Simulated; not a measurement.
**Dimethylamine (C2H7N): from a rough start to a minimum**

Aim: relax dimethylamine (C2H7N) from a cheap starting geometry, then compute its harmonic vibrations to see whether it is a minimum and to get the zero-point energy and entropy, and look at its orbitals and charge.

Program: an electronic-structure code, Gaussian basis. Level of theory: RKS PBE0-D4/def2-TZVP. These are calculated values, not measurements.

Plan: relaxation at PBE0-D4/def2-TZVP; harmonic vibrations at the same level; a single point in def2-TZVPP for the fields.

## Step 1: Starting geometry

10 atoms, charge 0, spin multiplicity 1.

Atoms are counted from 1 here; the program's logs count them from 0.

Bond lengths: C1–N2 1.448 Å, C1–H4 1.089 Å, C1–H5 1.091 Å, C1–H6 1.101 Å, N2–C3 1.448 Å, N2–H7 1.016 Å, C3–H8 1.091 Å, C3–H9 1.089 Å, C3–H10 1.102 Å. Angles: N2–C1–H4 109.1°, N2–C1–H5 108.5°, N2–C1–H6 113.6°, H4–C1–H5 108.6°, H4–C1–H6 108.8°, H5–C1–H6 108.2°, C1–N2–C3 112.7°, C1–N2–H7 109.5°, C3–N2–H7 109.5°, N2–C3–H8 108.5°, N2–C3–H9 109.1°, N2–C3–H10 113.6°, H8–C3–H9 108.6°, H8–C3–H10 108.2°, H9–C3–H10 108.7°.

Coordinates:

```mol
C2H7N
  3D, bonds by distance, orders not assigned

 10  9  0  0  0  0  0  0  0  0999 V2000
   -0.8573    0.4043   -0.7536 C   0  0
   -0.4570   -0.1618    0.5174 N   0  0
    0.9481   -0.5079    0.5560 C   0  0
   -1.9150    0.6586   -0.7127 H   0  0
   -0.7097   -0.3474   -1.5298 H   0  0
   -0.2872    1.3040   -1.0342 H   0  0
   -0.6641    0.4976    1.2624 H   0  0
    1.1363   -1.2779   -0.1930 H   0  0
    1.1885   -0.9120    1.5378 H   0  0
    1.6174    0.3425    0.3496 H   0  0
  1  2  8  0
  2  3  8  0
  1  4  8  0
  1  5  8  0
  1  6  8  0
  2  7  8  0
  3  8  8  0
  3  9  8  0
  3 10  8  0
M  END
```

The start is a GFN2-xTB geometry.

## Step 2: Relaxation at PBE0-D4/def2-TZVP

File in.yaml:

```yaml
crystal:
  periodic: [false, false, false]
  atoms:
    - {symbol: C, position_ang: [-0.857270, 0.404290, -0.753580]}
    - {symbol: N, position_ang: [-0.457040, -0.161840, 0.517430]}
    - {symbol: C, position_ang: [0.948060, -0.507890, 0.556030]}
    - {symbol: H, position_ang: [-1.914980, 0.658650, -0.712720]}
    - {symbol: H, position_ang: [-0.709680, -0.347430, -1.529800]}
    - {symbol: H, position_ang: [-0.287160, 1.304000, -1.034180]}
    - {symbol: H, position_ang: [-0.664140, 0.497650, 1.262360]}
    - {symbol: H, position_ang: [1.136270, -1.277940, -0.192950]}
    - {symbol: H, position_ang: [1.188520, -0.912020, 1.537780]}
    - {symbol: H, position_ang: [1.617420, 0.342530, 0.349640]}
basis:
  gaussian: {orbitals: def2-TZVP}
hamiltonian: {xc: pbe0, dispersion: d4}
relax: {f_tol: 0.005, max_steps: 150}
```

On the command line:

```sh
$ dft run in.yaml --threads 2 --pin off --events-out ev --progress --plain --max-ram 32768MiB --backend cpu
```

The runs that follow: Force constants and modes; Orbitals, density and potential.

Before running them: what should the planned runs give, taken together? Wanted: point group; shift from the start; total energy; dispersion term; dipole moment; lowest, highest wavenumber; zero-point energy; HOMO, LUMO.

**Answer**, as computed:

| quantity | value |
| --- | --- |
| point group | Cs |
| steps | 6 |
| shift from the start (rms) | 0.029 Å |
| total energy | -3674.9121 eV |
| dispersion term | -101 meV |
| dipole moment | 0.96 D |
| lowest, highest wavenumber | 234, 3560 cm⁻¹ |
| zero-point energy | 242.9 kJ/mol |
| entropy at 298.15 K | 271.4 J/(mol K) |
| HOMO, LUMO | -6.37, 1.23 eV |

**Reading.** The relaxed geometry lies 0.029 Å (rms) from the start; the bond that changed most is N2–H7, from 1.016 to 1.011 Å. All wavenumbers are real, so the end point is a minimum. The stiffest mode, 3560 cm⁻¹, is an N–H stretch. Harmonic hybrid wavenumbers usually lie a few per cent above measured fundamentals. The largest Mulliken charge, -0.32 e, sits on N2. The HOMO lies mostly on N2 62 %; H6, H7, H10 about 8 % each and the LUMO on H7 28 %; 4 H atoms about 12 % each.

**Sources of the measured values.**

Dimethylamine, (CH₃)₂NH: gas-phase measurements

Q: What are the shape and polarity of the free molecule?
A: A reference work gives a C–N bond length of 1.455 Å and a C–N–C angle of 111.5° [4]. The compiled total dipole moment is 1.03 D [3].

Q: How high is the barrier to inversion at nitrogen?
A: Microwave spectroscopy gives 4.4 ± 1.1 kcal/mol [2]. The uncertainty is a quarter of the barrier, so the value tests a calculation only coarsely.

Q: What are the thermochemical values of the gas?
A: At 298.15 K the compiled enthalpy of formation from the elements is −4.41 kcal/mol, and the standard entropy is 65.24 cal/(mol K) [1].

Q: How strongly are the N–H hydrogen and an added proton bound?
A: The compiled N–H bond dissociation enthalpy is 382.8 ± 8.4 kJ/mol at 298 K [6]. This is an older value, and later work puts it about 13 kJ/mol higher. The compiled proton affinity, for protonation at nitrogen, is 922.6 kJ/mol [7]; it rests on an older scale, and the modern evaluated value is about 7 kJ/mol higher. Zero-point energy lowers both quantities relative to purely electronic energy differences, by roughly 30 to 40 kJ/mol.

Q: What is known of the dimer?
A: In photoionization of neutral clusters, the protonated monomer appears from the dimer at 8.1 eV [5]. This is an ion-yield threshold, not the ionization energy of the single molecule.

Sources

[1] a printed reference work, on physical properties and handling of methylamines
[2] a printed reference work, on pyramidal nitrogen inversion barriers and tunneling splittings
[3] a printed reference work, on electric dipole moments of carbon-containing molecules
[4] a printed reference work, on structures of covalent nitrogen compounds and metal amides
[5] a printed reference work, on photoionization of ammonia and alkylamine clusters
[6] a printed reference work, on bond dissociation energies of polyatomic molecules
[7] a printed reference work, on basicity and complexation of saturated heterocycles

NIST CCCBDB Release 22 (SRD 101), experimental dipoles reports, for the gas of C2H7N: dipole moment 1.03 D.

Wall time of the runs with 10 atoms in the input: PBE0-D4/def2-TZVPP single point, 1.8 s; PBE0-D4/def2-TZVP relaxation, 12 s; PBE0-D4/def2-TZVP vibrational analysis, 67 s. They ran on 2 threads (processor not recorded). This isn't a like-for-like benchmark. The program was a development build.
